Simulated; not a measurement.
# Yttrium, hcp under PBE: convergence with the cold (Marzari-Vanderbilt) smearing

Aim: find which cold (Marzari-Vanderbilt) smearing width is enough for energy and pressure. The geometry was relaxed under PBE beforehand and stays fixed; 7 values are run, from 0.01 to 1.0 eV. Wanted are the values from which on the energy stays within 10 and 1 meV/atom, and the pressure within 0.5 GPa, of the narrowest run. Within the series other settings stay, but some runs also write fields, which adds to their time. Spin polarisation is left out.

Method: DFT PBE, plane waves with PAW, scalar-relativistic.

**1. Starting point**

The structure is hexagonal, space group P6_3/mmc (No. 194). The conventional cell has a = 3.654 Å, b = 3.654 Å, c = 5.699 Å, α = 90.00°, β = 90.00°, γ = 120.00°. Y (site symmetry -6m2) is surrounded by 12 Y at 3.55 to 3.65 Å.

Coordinates:

```cif
data_structure
_symmetry_space_group_name_H-M 'P6_3/mmc'
_symmetry_Int_Tables_number 194
_cell_length_a 3.6535
_cell_length_b 3.6535
_cell_length_c 5.6989
_cell_angle_alpha 90.000
_cell_angle_beta 90.000
_cell_angle_gamma 120.000
_cell_volume 65.88
loop_
_atom_site_label
_atom_site_type_symbol
_atom_site_symmetry_multiplicity
_atom_site_Wyckoff_symbol
_atom_site_fract_x
_atom_site_fract_y
_atom_site_fract_z
_atom_site_occupancy
Y1 Y 2 c 0.33333 0.66667 0.25000 1
```

**2. Width 0.01 eV**

The run at 0.01 eV.

input.yaml

```yaml
crystal:
  lattice:
    - [3.6535431712, 0.0, 0.0]
    - [-1.8267715856, 3.1640612001, 0.0]
    - [0.0, 0.0, 5.6988610241]
  atoms:
    - { symbol: "Y", position: [0.3333333333, 0.6666666667, 0.25] }
    - { symbol: "Y", position: [0.6666666667, 0.3333333333, 0.75] }
hamiltonian:
  xc: pbe
  pseudopotentials:
    kind: paw
    paw:
      "Y": "pseudopotentials/Y.paw"
basis:
  ecutwfc: 420
  fft_grid_basis: typed
kpoints:
  mp_grid: { grid: [10, 10, 6], shift: [0, 0, 0] }
magnetization:
  spin_polarized: false
scf:
  occupations: { method: cold, width: 0.01 }
  lower_state_search: "off"
output:
  stress: true
```

Launch:

```console
dft run input.yaml --threads 1 --pin off --max-ram 3584MiB --backend cpu --events-out ev --progress --plain --runs-dir out
```

**3. Width 0.03 eV**

The run at 0.03 eV.

input.yaml, as its differences from that of step 2:

```diff
@@ -22,3 +22,3 @@
 scf:
-  occupations: { method: cold, width: 0.01 }
+  occupations: { method: cold, width: 0.03 }
   lower_state_search: "off"
```

**4. Width 0.1 eV**

The run at 0.1 eV.

input.yaml, as its differences from that of step 3:

```diff
@@ -22,3 +22,3 @@
 scf:
-  occupations: { method: cold, width: 0.03 }
+  occupations: { method: cold, width: 0.1 }
   lower_state_search: "off"
```

**5. Width 0.2 eV**

The run at 0.2 eV.

input.yaml, as its differences from that of step 4:

```diff
@@ -22,3 +22,3 @@
 scf:
-  occupations: { method: cold, width: 0.1 }
+  occupations: { method: cold, width: 0.2 }
   lower_state_search: "off"
```

**6. Width 0.3 eV**

The run at 0.3 eV.

input.yaml, as its differences from that of step 5:

```diff
@@ -22,3 +22,3 @@
 scf:
-  occupations: { method: cold, width: 0.2 }
+  occupations: { method: cold, width: 0.3 }
   lower_state_search: "off"
```

**7. Width 0.6 eV**

The run at 0.6 eV.

input.yaml, as its differences from that of step 6:

```diff
@@ -22,3 +22,3 @@
 scf:
-  occupations: { method: cold, width: 0.3 }
+  occupations: { method: cold, width: 0.6 }
   lower_state_search: "off"
@@ -26 +26,5 @@
   stress: true
+  write_density: true
+  write_potential: true
+  elf: true
+  volumetric_format: npy
```

**8. Width 1.0 eV**

The run at 1.0 eV.

input.yaml, as its differences from that of step 7:

```diff
@@ -22,3 +22,3 @@
 scf:
-  occupations: { method: cold, width: 0.6 }
+  occupations: { method: cold, width: 1.0 }
   lower_state_search: "off"
```

(Steps that only read results are left out.)

Before running it: what results should come out?

The runs gave:

```
                                          quantity                       value
      E(σ → 0) stays within 10 meV/atom of 0.01 eV                up to 1.0 eV
                  E(σ → 0) stays within 1 meV/atom                up to 0.1 eV
                     pressure stays within 0.5 GPa                up to 0.6 eV
                               pressure at 0.01 eV                   -0.18 GPa
energy of a separate run on a finer mesh (16×16×9)  +1.9 meV/atom from 0.01 eV
```

The far end, 1.0 eV, lies -7.3 meV/atom and +0.7 GPa from the yardstick. Over the range F shifts by -50.9 meV/atom, while E(σ → 0) shifts by -7.3. This scheme cancels the term in the square of the width, so F moves little up to 0.2 eV. The mesh (10×10×6) is fixed, so the narrowest widths carry a k-point error of their own. The yardstick itself is unsettled by 1.9 meV/atom against the finer mesh, so the thresholds above hold only within this series, and wider smearing, which averages over more states, can land nearer the fine-mesh value than the narrowest does.

**Sources of the measured values.**

The stable form of yttrium under ordinary conditions is the hcp α phase. Its hexagonal cell is given in a reference work as a = 3.65 Å and c = 5.73 Å [3]. A measurement on yttrium foil by EXAFS at the Y K-edge gives a first-shell Y–Y distance of 3.61 ± 0.01 Å, fitted as one shell of 12 neighbours [7]. In the hcp cell these are six neighbours at the distance a and six slightly closer ones, so the fitted distance is an average over the two sets and agrees with the cell.

The energy needed to separate the crystal into atoms comes from reference works. One gives 100.49 kcal/mol at 0 K and 100.7 kcal/mol at 298.15 K [2]; the difference of about 0.2 kcal/mol reflects the larger heat content of the gas. The formation enthalpy of the atomic gas is also given as 421.3 kJ/mol [1], which matches the room-temperature value. Cohesive energies are listed as 4.37 eV/atom at 0 K, relative to neutral ground-state atoms [5], and as 100.8 kcal/mol [6]; these are the same value in different units. A static calculation leaves out the zero-point motion of the crystal, and its cohesive energy should therefore be compared with the 0 K value raised by roughly 0.02 eV/atom.

The standard entropy at 298 K is 44.4 J/(mol K) [4]. The transition from the α phase to the bcc β phase, which takes place on heating shortly below the melting point, has a compiled enthalpy of 4.99 kJ/mol [4], also given as 5.0 kJ/mol [11].

The compiled densities are 4.47 g/cm³ [10], 4.457 g/cm³ [8] and 4.478 g/cm³ [9]. The first is the usual value and agrees with the cell above; the other two are slightly off, one low and one high.

Sources

[1] a printed reference work, on standard thermodynamic data of minerals and elements
[2] a printed reference work, on thermochemical properties of yttrium and zinc compounds
[3] a printed reference work, on periodic table of element crystal structure data
[4] a printed reference work, on thermodynamic properties of rare-earth metals
[5] a printed reference work, on covalent crystals and cohesive energies of elements
[6] a printed reference work, on crystal bonding, cohesive energies and elasticity of elements
[7] "Local Environment of Sc and Y Dopant Ions in Aluminum Nitride Thin Films" (2024, doi:10.1021/acsaelm.3c01390)
[8] a printed reference work, on nodularising agents and rare earths for cast iron
[9] a printed reference work, on physical and magnetic constants of rare-earth metals
[10] a printed reference work, on physical constants of elements and simple compounds
[11] a printed reference work, on enthalpies of polymorphic transitions in elements and compounds

Run times: 8 timed runs behind this (inputs of 2 atoms) took 2.6 to 7.7 s of wall time each (median 3.4 s), on one thread of Intel Xeon Platinum 8259CL (Skylake/Cascade Lake). The hosts were shared, so the times are rough. The program was a development build.
